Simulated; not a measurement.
# LaS: a relaxation, part 2 of 2

This session takes LaS and sets out to find the bulk's equilibrium cell.

DFT PBEsol, scalar-relativistic, plane waves, PAW.

## Step 3: Relaxing cell and atoms

input.yaml

```yaml
crystal:
  lattice:
    - [0.0, 2.9210009391, 2.9210009391]
    - [2.9210009391, 0.0, 2.9210009391]
    - [2.9210009391, 2.9210009391, 0.0]
  atoms:
    - { symbol: La, position: [0.5, 0.5, 0.5] }
    - { symbol: S, position: [0.0, 0.0, 0.0] }
basis:
  ecutwfc: 420
kpoints:
  mp_grid: { grid: [12, 12, 12] }
hamiltonian:
  xc: pbesol
scf:
  occupations: { method: gaussian, width: 0.1 }
output:
  forces: true
  stress: true
  eigenvalues: true
  write_density: true
  write_potential: true
  elf: true
  volumetric_format: npy
relax:
  adjacent_minimum: "off"
  f_tol: 0.005
  max_steps: 80
  cell: { stress_tol: 0.05 }
```

Launch:

```
> dft run input.yaml --threads 4 --pin off --max-ram 10240MiB --backend cpu --events-out ev --progress --plain --runs-dir out
```

Output:

```text
Warning: RAYON_NUM_THREADS=4 ignored (pool sized by the plan → 4); use --threads N
Engine: dft, aarch64-unknown-linux-gnu
Pseudopotentials: kind: paw
Pseudopotential: La, paw, valence charge 11, recommended cutoff 420 eV (normal), La.paw
Pseudopotential: S, paw, valence charge 6, recommended cutoff 420 eV (normal), S.paw
Functional definition: PBEsol
  exchange = pbesol_x
  correlation = pbesol_c
Crystal: 2 atoms, lattice volume = 49.845 Å³
Basis set: ecut = 420 eV, 941 PW (Γ), exchange–correlation on 60×60×60 points (8 copies of the dense FFT grid, shifted against one another)
Bands: 13, of which v1, the nominal top of the filled ones, is band 9 counted from 1 (8 counted from 0)
Symmetry: 48 space group operations
Space group: Fm-3m (ITA 225), of the structure as read, at distance tolerance 3.7e-5 Å
k-points: 72 of 1728
Non-local potential: La, projectors of the file, l = 0: 3, l = 1: 2, l = 2: 2, l = 3: 3
Non-local potential: S, projectors of the file, l = 0: 2, l = 1: 2, l = 2: 2
PAW form: soft (Blöchl's): semilocal exchange-correlation on the pseudo side does not see the compensation charge
PAW frozen core: La, regenerated for the run's functional, and the local potential with it (the file was generated under x = pbe(κ = 0.804, μ = 0.2195149727645171), c = pbe(β = 0.06672455060314922))
PAW frozen core: S, regenerated for the run's functional, and the local potential with it (the file was generated under x = pbe(κ = 0.804, μ = 0.2195149727645171), c = pbe(β = 0.06672455060314922))
PAW one-centre angular grid: La, 590 points (default); XC on 64 Gauss nodes
PAW one-centre angular grid: S, 110 points (default); XC on 64 Gauss nodes
Initial density: superposition of atomic densities (neutral atoms: chi_scale 0, normalization atom), corrected by the library's trained network
Initial wavefunctions: pseudopotential atomic-orbital guess
Functional: x = pbesol(κ = 0.804, μ = 0.12345679012345678), c = pbesol(β = 0.046)
SCF iter   1: F=—  HF=-7050.657819 eV  |F-HF|=—  |Δ(HF+E_count)|=         —  Δρ=4.09e-3  dr2=1.41e-2  ethr=1.77e-3  ⟨swp⟩=4.3  Hψ=4692  notcnv=0
preconditioner: auto → Kerker (q_TF=auto, 2.280 Å⁻¹)  [metal: Δε(μ)=0.044 eV  Ē_g=11.679 eV  σ=0.100 eV  W_gap=0.23  n_scr=14 (ndim 8)  ℏωp=20.4 eV  f_vac=0.000  D(μ)=0.95/eV (n_scr^D=0)]
SCF iter   2: F=—  HF=-7050.653819 eV  |F-HF|=—  |Δ(HF+E_count)|=   4.00e-3  Δρ=1.95e-3  dr2=3.09e-3  ethr=8.28e-5  ⟨swp⟩=2.1  Hψ=2080  notcnv=0
SCF iter   3: F=—  HF=-7050.653061 eV  |F-HF|=—  |Δ(HF+E_count)|=   7.58e-4  Δρ=4.47e-4  dr2=1.14e-4  ethr=1.82e-5  ⟨swp⟩=2.0  Hψ=1207  notcnv=0
SCF iter   4: F=—  HF=-7050.653054 eV  |F-HF|=—  |Δ(HF+E_count)|=   6.75e-6  Δρ=1.19e-4  dr2=9.05e-6  ethr=6.72e-7  ⟨swp⟩=2.0  Hψ=1334  notcnv=0
SCF iter   5: F=—  HF=-7050.653053 eV  |F-HF|=—  |Δ(HF+E_count)|=   1.57e-6  Δρ=3.01e-5  dr2=5.28e-7  ethr=5.32e-8  ⟨swp⟩=2.0  Hψ=1307  notcnv=0
SCF iter   6: F=-7050.653053 eV  HF=-7050.653053 eV  |F-HF|=6.13e-9  |Δ(HF+E_count)|=   1.11e-7  Δρ=8.16e-6  dr2=1.73e-8  ethr=5.88e-10  ⟨swp⟩=9.5  Hψ=6631  notcnv=0
SCF 1 converged in 6 iterations: F = -7050.653053 eV  dr2 = 1.73e-8
relax step   1: F+E_penalty+E_count = -7050.65305304 eV  Δ(F+E_penalty+E_count) = +0.000e0 eV  max|allowed force component| = 7.231e-30 eV/Å  Δτ_max = 0.0000 Å  P = -1.629 GPa  Ω = 49.845 Å³  (6 SCF iters, dr2 threshold 1.00e-7 eV, accepted)
Crystal: 2 atoms, lattice volume = 47.683 Å³
Initial density: handed on by an earlier stage of this run
Initial wavefunctions: those handed on with the density
iter 1 solved again at ethr=1.89e-6 eV; its pass at ethr=3.10e-3 eV (dr2=3.21e-4 eV) is discarded
SCF iter   1: F=—  HF=-7050.649076 eV  |F-HF|=—  |Δ(HF+E_count)|=         —  Δρ=9.43e-4  dr2=3.21e-4  ethr=1.89e-6  ⟨swp⟩=2.6  Hψ=9042  notcnv=0
preconditioner: auto → Kerker (q_TF=auto, 2.297 Å⁻¹)  [metal: Δε(μ)=0.048 eV  Ē_g=11.808 eV  σ=0.100 eV  W_gap=0.26  n_scr=14 (ndim 8)  ℏωp=20.8 eV  f_vac=0.000  D(μ)=0.89/eV (n_scr^D=0)]
SCF iter   2: F=—  HF=-7050.648991 eV  |F-HF|=—  |Δ(HF+E_count)|=   8.42e-5  Δρ=5.93e-4  dr2=1.42e-4  ethr=1.89e-6  ⟨swp⟩=1.0  Hψ=936  notcnv=0
SCF iter   3: F=—  HF=-7050.648957 eV  |F-HF|=—  |Δ(HF+E_count)|=   3.39e-5  Δρ=8.82e-5  dr2=5.93e-6  ethr=8.35e-7  ⟨swp⟩=1.1  Hψ=960  notcnv=0
SCF iter   4: F=-7050.648957 eV  HF=-7050.648957 eV  |F-HF|=6.64e-8  |Δ(HF+E_count)|=   6.13e-7  Δρ=1.25e-5  dr2=8.06e-8  ethr=1.18e-9  ⟨swp⟩=7.6  Hψ=7078  notcnv=0
SCF 2 converged in 4 iterations: F = -7050.648957 eV  dr2 = 8.06e-8
relax step   2: F+E_penalty+E_count = -7050.64895690 eV  Δ(F+E_penalty+E_count) = +4.096e-3 eV  max|allowed force component| = 2.613e-30 eV/Å  Δτ_max = 0.0000 Å  P = +2.408 GPa  Ω = 47.683 Å³  energy of the carried Pulay correction = +5.463e-5 eV  (4 SCF iters, dr2 threshold 2.00e-7 eV, rejected (line search))
Crystal: 2 atoms, lattice volume = 48.949 Å³
iter 1 solved again at ethr=7.05e-7 eV; its pass at ethr=3.10e-3 eV (dr2=1.20e-4 eV) is discarded
SCF iter   1: F=—  HF=-7050.657958 eV  |F-HF|=—  |Δ(HF+E_count)|=         —  Δρ=5.60e-4  dr2=1.16e-4  ethr=7.05e-7  ⟨swp⟩=2.1  Hψ=9000  notcnv=0
preconditioner: auto → Kerker (q_TF=auto, 2.287 Å⁻¹)  [metal: Δε(μ)=0.044 eV  Ē_g=11.742 eV  σ=0.100 eV  W_gap=0.23  n_scr=14 (ndim 8)  ℏωp=20.6 eV  f_vac=0.000  D(μ)=0.93/eV (n_scr^D=0)]
SCF iter   2: F=—  HF=-7050.657928 eV  |F-HF|=—  |Δ(HF+E_count)|=   3.08e-5  Δρ=3.49e-4  dr2=5.09e-5  ethr=6.80e-7  ⟨swp⟩=1.0  Hψ=936  notcnv=0
SCF iter   3: F=—  HF=-7050.657915 eV  |F-HF|=—  |Δ(HF+E_count)|=   1.23e-5  Δρ=5.33e-5  dr2=2.28e-6  ethr=2.99e-7  ⟨swp⟩=1.1  Hψ=946  notcnv=0
SCF iter   4: F=—  HF=-7050.657916 eV  |F-HF|=—  |Δ(HF+E_count)|=   2.37e-7  Δρ=8.16e-6  dr2=3.11e-8  ethr=1.34e-8  ⟨swp⟩=2.5  Hψ=1497  notcnv=0
SCF iter   5: F=—  HF=-7050.657915 eV  |F-HF|=—  |Δ(HF+E_count)|=   7.59e-7  Δρ=2.66e-6  dr2=3.61e-9  ethr=1.83e-10  ⟨swp⟩=2.1  Hψ=1348  notcnv=0
SCF iter   6: F=—  HF=-7050.657915 eV  |F-HF|=—  |Δ(HF+E_count)|=   1.15e-9  Δρ=7.78e-7  dr2=2.35e-10  ethr=2.12e-11  ⟨swp⟩=2.7  Hψ=1451  notcnv=0
SCF iter   7: F=—  HF=-7050.657915 eV  |F-HF|=—  |Δ(HF+E_count)|=  4.55e-11  Δρ=2.02e-7  dr2=2.69e-11  ethr=1.00e-12  ⟨swp⟩=6.1  Hψ=4177  notcnv=0
SCF iter   8: F=-7050.657915 eV  HF=-7050.657915 eV  |F-HF|=9.09e-13  |Δ(HF+E_count)|=  3.64e-12  Δρ=3.34e-8  dr2=5.72e-13  ethr=1.00e-12  ⟨swp⟩=5.0  Hψ=3681  notcnv=0
SCF 3 converged in 8 iterations: F = -7050.657915 eV  dr2 = 5.72e-13
relax step   3: F+E_penalty+E_count = -7050.65791481 eV  Δ(F+E_penalty+E_count) = -4.862e-3 eV  max|allowed force component| = 3.596e-29 eV/Å  Δτ_max = 0.0000 Å  P = -0.075 GPa  Ω = 48.949 Å³  energy of the carried Pulay correction = +2.234e-5 eV  (8 SCF iters, accepted)
Crystal: 2 atoms, lattice volume = 48.907 Å³
iter 1 solved again at ethr=7.69e-10 eV; its pass at ethr=3.10e-3 eV (dr2=1.31e-7 eV) is discarded
SCF iter   1: F=—  HF=-7050.657926 eV  |F-HF|=—  |Δ(HF+E_count)|=         —  Δρ=1.86e-5  dr2=1.29e-7  ethr=7.69e-10  ⟨swp⟩=3.1  Hψ=8524  notcnv=0
preconditioner: auto → Kerker (q_TF=auto, 2.288 Å⁻¹)  [metal: Δε(μ)=0.044 eV  Ē_g=11.747 eV  σ=0.100 eV  W_gap=0.24  n_scr=14 (ndim 8)  ℏωp=20.6 eV  f_vac=0.000  D(μ)=0.92/eV (n_scr^D=0)]
SCF iter   2: F=—  HF=-7050.657926 eV  |F-HF|=—  |Δ(HF+E_count)|=   2.62e-7  Δρ=1.16e-5  dr2=5.67e-8  ethr=7.57e-10  ⟨swp⟩=1.0  Hψ=936  notcnv=0
SCF iter   3: F=-7050.657925 eV  HF=-7050.657925 eV  |F-HF|=5.53e-10  |Δ(HF+E_count)|=   1.29e-8  Δρ=1.77e-6  dr2=2.49e-9  ethr=8.28e-11  ⟨swp⟩=6.1  Hψ=5085  notcnv=0
SCF 4 converged in 3 iterations: F = -7050.657925 eV  dr2 = 2.49e-9
relax step   4: F+E_penalty+E_count = -7050.65792549 eV  Δ(F+E_penalty+E_count) = -1.068e-5 eV  max|allowed force component| = 5.785e-30 eV/Å  Δτ_max = 0.0000 Å  P = +0.003 GPa  Ω = 48.907 Å³  energy of the carried Pulay correction = +2.341e-5 eV  (3 SCF iters, dr2 threshold 1.41e-8 eV, accepted)
Initial wavefunctions: pseudopotential atomic-orbital guess (no wavefunctions were taken with the density)
iter 1 solved again at ethr=1.13e-7 eV; its pass at ethr=3.10e-3 eV (dr2=1.92e-5 eV) is discarded
SCF iter   1: F=—  HF=-7050.657904 eV  |F-HF|=—  |Δ(HF+E_count)|=         —  Δρ=5.08e-6  dr2=3.99e-9  ethr=1.13e-7  ⟨swp⟩=3.0  Hψ=8001  notcnv=0
eigensolver tolerance schedule: the retry pair's looser diagonalisation over-reported the residual by 4816.76 of it (diagonalisation noise at 0.21 of the residual, at the tolerance the schedule requests for it); recorded, not acted on — ethr = c·dr2/N_el stays at c = 1.0e-1
SCF iter   2: F=—  HF=-7050.657904 eV  |F-HF|=—  |Δ(HF+E_count)|=   2.92e-7  Δρ=2.81e-6  dr2=1.86e-9  ethr=2.35e-11  ⟨swp⟩=2.0  Hψ=1368  notcnv=0
SCF iter   3: F=—  HF=-7050.657904 eV  |F-HF|=—  |Δ(HF+E_count)|=  9.80e-10  Δρ=4.63e-7  dr2=1.28e-10  ethr=1.09e-11  ⟨swp⟩=2.5  Hψ=1556  notcnv=0
SCF iter   4: F=-7050.657904 eV  HF=-7050.657904 eV  |F-HF|=1.82e-12  |Δ(HF+E_count)|=  7.28e-12  Δρ=1.76e-7  dr2=1.85e-11  ethr=1.00e-12  ⟨swp⟩=4.0  Hψ=4161  notcnv=0
SCF 5 converged in 4 iterations: F = -7050.657904 eV  dr2 = 1.85e-11
relax step   5: F+E_penalty+E_count = -7050.65790361 eV  Δ(F+E_penalty+E_count) = +2.188e-5 eV  max|allowed force component| = 4.142e-30 eV/Å  Δτ_max = 0.0000 Å  P = +0.002 GPa  Ω = 48.907 Å³  stress off target by 2.46e-3 GPa  SCF on the basis re-selected at this cell (its energy is not comparable with the rows above)  (4 SCF iters)
basis re-selected at this cell: Δ(F+E_penalty+E_count) = +2.188e-5 eV, ΔP = -0.000 GPa vs the last step (what re-selecting the basis moved, of the pressure what is left beyond the Pulay correction that the steps carried, after the strain that the cell walked since its last selection, with what the two solves' SCF thresholds leave and, on support functions, any second-order correction that the steps lacked; it is no measure of the basis error at this ecutwfc). This SCF's stress stands 2.46e-3 GPa from its target on what of the cell is left free (relax.cell.stress_tol is 5.00e-2 GPa) and its largest allowed force component is 4.14e-30 eV/Å (relax.f_tol is 5.00e-3 eV/Å): within both
SCF converged after 4 iterations
Free energy (F): -7050.657904 eV
Harris-Foulkes:  -7050.657904 eV  (|F-HF|=1.82e-12)
Internal energy: -7050.653281 eV  (E = F + TS)
E sigma→0 (E₀):  -7050.655592 eV
Entropy (-TS):   -0.004623 eV (-2.311 meV/atom)
Fermi energy:    11.893551 eV
--- Per-component energies (eV) ---
  E_band       = -16.731855
  E_kinetic    = 301.657823
  E_local      = -378.795136  (includes V_loc(G=0)·N_el)
  E_nonlocal   = 126.443166
  E_hartree    = 120.896997
  E_xc         = -236.136700
  E_vxc        = -236.863373  (∫ρ·V_xc dr)
  E_paw        = -5913.780264  (= ΣΔE_a)
  E_vpaw       = -70.968290  (= ΣTr[D̂ρ^β])
  E_aug_tail   = 0.000002  (compensation charges beyond the density's cutoff)
  E_ewald      = -1071.170628
  E_core_change = 0.231459  (= ΣΔE_core)
  E_smearing   = -0.004623  (= −TS)
  E_closure    = 0.000000  (closes the sum)
  Σ components = -7050.657904   (vs F -7050.657904, Δ=0.00e0)
--- Forces (eV/Å), atoms counted from 1 ---
  atom   1  La     0.00000000    -0.00000000     0.00000000
  atom   2  S     -0.00000000     0.00000000    -0.00000000
  max |Σ_I F_I| component: 7.20e-30 eV/Å
--- Stress (GPa, compression-positive) ---
        0.002460      -0.000000      -0.000000
        0.000000       0.002460       0.000000
       -0.000000       0.000000       0.002460
  P = ⅓ Tr σ = 0.0025 GPa (0.025 kbar)
--- Band table (eV; the first three rows and the last of 72) ---
  k-point 0: bands = ["-21.0132", "-4.5009", "-4.5009", "-4.5009", "-1.9844", "8.6872", "8.6872", "8.6872", "12.0822", "12.0822", "12.0822", "13.0903", "13.0903"]
  k-point 1: bands = ["-21.0074", "-4.6390", "-4.5052", "-4.5052", "-1.8291", "8.4324", "8.5307", "8.5307", "12.0405", "12.1865", "12.1865", "13.2641", "13.2641"]
  k-point 2: bands = ["-20.9914", "-4.9569", "-4.5167", "-4.5167", "-1.4621", "7.8427", "8.1660", "8.1660", "12.0247", "12.4714", "12.4714", "13.5683", "13.5683"]
  k-point 71: bands = ["-20.8980", "-5.0718", "-5.0486", "-5.0486", "-1.2429", "7.1649", "8.2223", "8.2223", "12.3744", "12.3744", "13.7463", "13.7463", "13.8080"]
--- Relaxed structure (4 steps of the walk, 3 accepted, 1 SCFs on fresh bases) ---
  F+E_penalty+E_count = -7050.65790361 eV   max|allowed force component| = 4.142e-30 eV/Å   (the final SCF, on the basis selected at the relaxed cell)
  cell:  # Å, volume = 48.9069 Å³
    - [1.528611609868677e-34, 2.902552107333813, 2.902552107333813]
    - [2.902552107333813, 9.171669659212063e-34, 2.902552107333813]
    - [2.902552107333813, 2.902552107333813, 7.6430580493433856e-34]
  atoms:
    - { symbol: La, position: [0.5, 0.5, 0.5] }
    - { symbol: S, position: [5.610150538180384e-47, -4.368655847059047e-47, -6.437813665594609e-47] }
```

It took 7.3 s on 4 threads of Arm Neoverse N1, shared host; peak memory 0.4 GiB.

Step by step:

| step | E - E(step 1) (eV/cell) | largest force component (eV/Å) | pressure (GPa) | volume (Å³) |
| --- | --- | --- | --- | --- |
| 1 | 0.0000 | 0.0000 | -1.63 | 49.85 |
| 2 | 0.0041 | 0.0000 | 2.41 | 47.68 |
| 3 | -0.0049 | 0.0000 | -0.08 | 48.95 |
| 4 | -0.0049 | 0.0000 | 0.00 | 48.91 |
| 5 | -0.0049 | 0.0000 | 0.00 | 48.91 |

Step 1 is the start. Step 5 repeats the geometry before it on a plane-wave basis chosen anew for that cell, so its energy need not be comparable with the rows above. Step 2 was tried and not accepted.

Lengths and angles in the start's conventional setting:

|  | before | after | change |
| --- | --- | --- | --- |
| a (Å) | 5.842 | 5.805 | -0.6 % |
| b (Å) | 5.842 | 5.805 | -0.6 % |
| c (Å) | 5.842 | 5.805 | -0.6 % |
| volume (Å³/atom) | 24.92 | 24.45 | -1.9 % |
| shortest distance (Å) | 2.921 | 2.903 | -0.6 % |
| space group (0.01 Å) | Fm-3m | Fm-3m | same |

Forces and stress were held to the start's 48 operations: a distortion of lower symmetry was not tested.

The maps below are laid out on this run's own conventional cell (a, b, c = 5.805, 5.805, 5.805 Å).

Density in a lattice plane of the grid's cell (edges 5.81 and 5.81 Å, at 0.000 of the third edge), which holds La and S.

Ten even steps from ' ' (-0.04 e/Å³) to '@' (1.66 e/Å³):
```
--++**++--::..::==%%@@@@%%@@@@%%==::..::--++**++
****++==::......--**%%@@@@@@%%++--......::==++**
====--::....  ....--==******==--....  ....::--==
::::......        ..::::::::::..        ......::
........          ..............          ......
::::::..        ......::::::......        ..::::
****==--....  ....::--======--::....  ....--==**
@@@@%%**--......::==++******++==::......--++%%@@
%%@@@@%%==::..::--++**++--++**++--::..::==%%@@@@
%%%%@@%%++::..::--****::  ::****--::..::++%%@@%%
%%@@@@%%==::..::--++**++--++**++--::..::==%%@@@@
@@@@%%++--......::==++******++==::......--**%%@@
****==--....  ....::--======--::....  ....--==**
::::::..        ......::::::......        ..::::
........          ..............          ......
::::......        ..::::::::::..        ......::
====--::....  ....--==******==--....  ....::--==
****++==::......--++%%@@@@@@%%**--......::==++**
--++**++--::..::==%%@@@@%%@@@@%%==::..::--++**++
  ::****--::..::++%%@@%%%%%%@@%%++::..::--****::
```
Columns run along the first of these edges and rows up along the second, over one cell in 24 and 20 even steps from the bottom left corner. Atoms in the plane (fractional): La at (0.00, 0.50), La at (0.50, 0.00), S at (0.00, 0.00), S at (0.50, 0.50).

ELF in the same plane.

Ten even steps from ' ' (0.01) to '@' (0.84):
```
::==%%@@@@++::--%%@@##--..--##@@%%--::++@@@@%%==
%%@@@@@@%%++..::**@@@@@@%%@@@@@@##::..++%%@@@@@@
@@@@@@%%##==....--**%%@@@@@@%%**--....==##%%@@@@
##****++==::..  ..::--==++==--::..  ..::==++****
::::::..............::::::::::..............::::
++==--::..  ..::==++****##****++==::..  ..::--==
@@@@%%**--....==##%%@@@@@@@@@@%%##==....--**%%@@
%%@@@@@@**::..++%%@@@@@@%%@@@@@@%%++..::##@@@@@@
..--##@@%%--::++@@@@%%==::==%%@@@@++::--%%@@##--
  ..++@@@@==::**@@@@**..  ..**@@@@**::==@@@@++..
..--##@@%%--::++@@@@%%==::==%%@@@@++::--%%@@##--
%%@@@@@@##::..++%%@@@@@@%%@@@@@@%%++..::**@@@@@@
@@@@%%**--....==##%%@@@@@@@@@@%%##==....--**%%@@
++==--::..  ..::==++****##****++==::..  ..::--==
::::::..............::::::::::..............::::
##****++==::..  ..::--==++==--::..  ..::==++****
@@@@@@%%##==....--**%%@@@@@@%%**--....==##%%@@@@
%%@@@@@@%%++..::##@@@@@@%%@@@@@@**::..++%%@@@@@@
::==%%@@@@++::--%%@@##--..--##@@%%--::++@@@@%%==
  ..**@@@@**::==@@@@++..  ..++@@@@==::**@@@@**..
```
Columns run along the first of these edges and rows up along the second, over one cell in 24 and 20 even steps from the bottom left corner. Atoms in the plane (fractional): La at (0.00, 0.50), La at (0.50, 0.00), S at (0.00, 0.00), S at (0.50, 0.50).

Both are smooth fields of the valence electrons: close to the nuclei they are not physical.

The highest ELF values outside the cores: 0.86 in the shell around S, 0.8 Å from S.

## Step 4: Summary of results

This closing draws on all 2 parts.

```
                         quantity                                                                      value
bulk: relaxed cell (conventional)  a = 5.805 Å, b = 5.805 Å, c = 5.805 Å, α = 90.00°, β = 90.00°, γ = 90.00°
       bulk: space group (0.01 Å)                                                            Fm-3m (No. 225)
                     bulk: volume                                                              24.45 Å³/atom
```

**Reading.** Relaxation lowered the bulk's volume by 1.9 %. A measured lattice constant a of LaS is 5.852 Å (powder; “Elastic constants and high-pressure structural transitions in lanthanum monochalcogenides from experiment and theory”, 2007, arxiv:cond-mat/0701778); the calculated 5.805 Å misses it by -0.8 %. That is the cell relaxed with PBEsol, without thermal expansion or zero-point motion. Spin-orbit coupling is left out for La. Spin polarisation is off in the runs that give these values; a magnetic solution could lie lower.
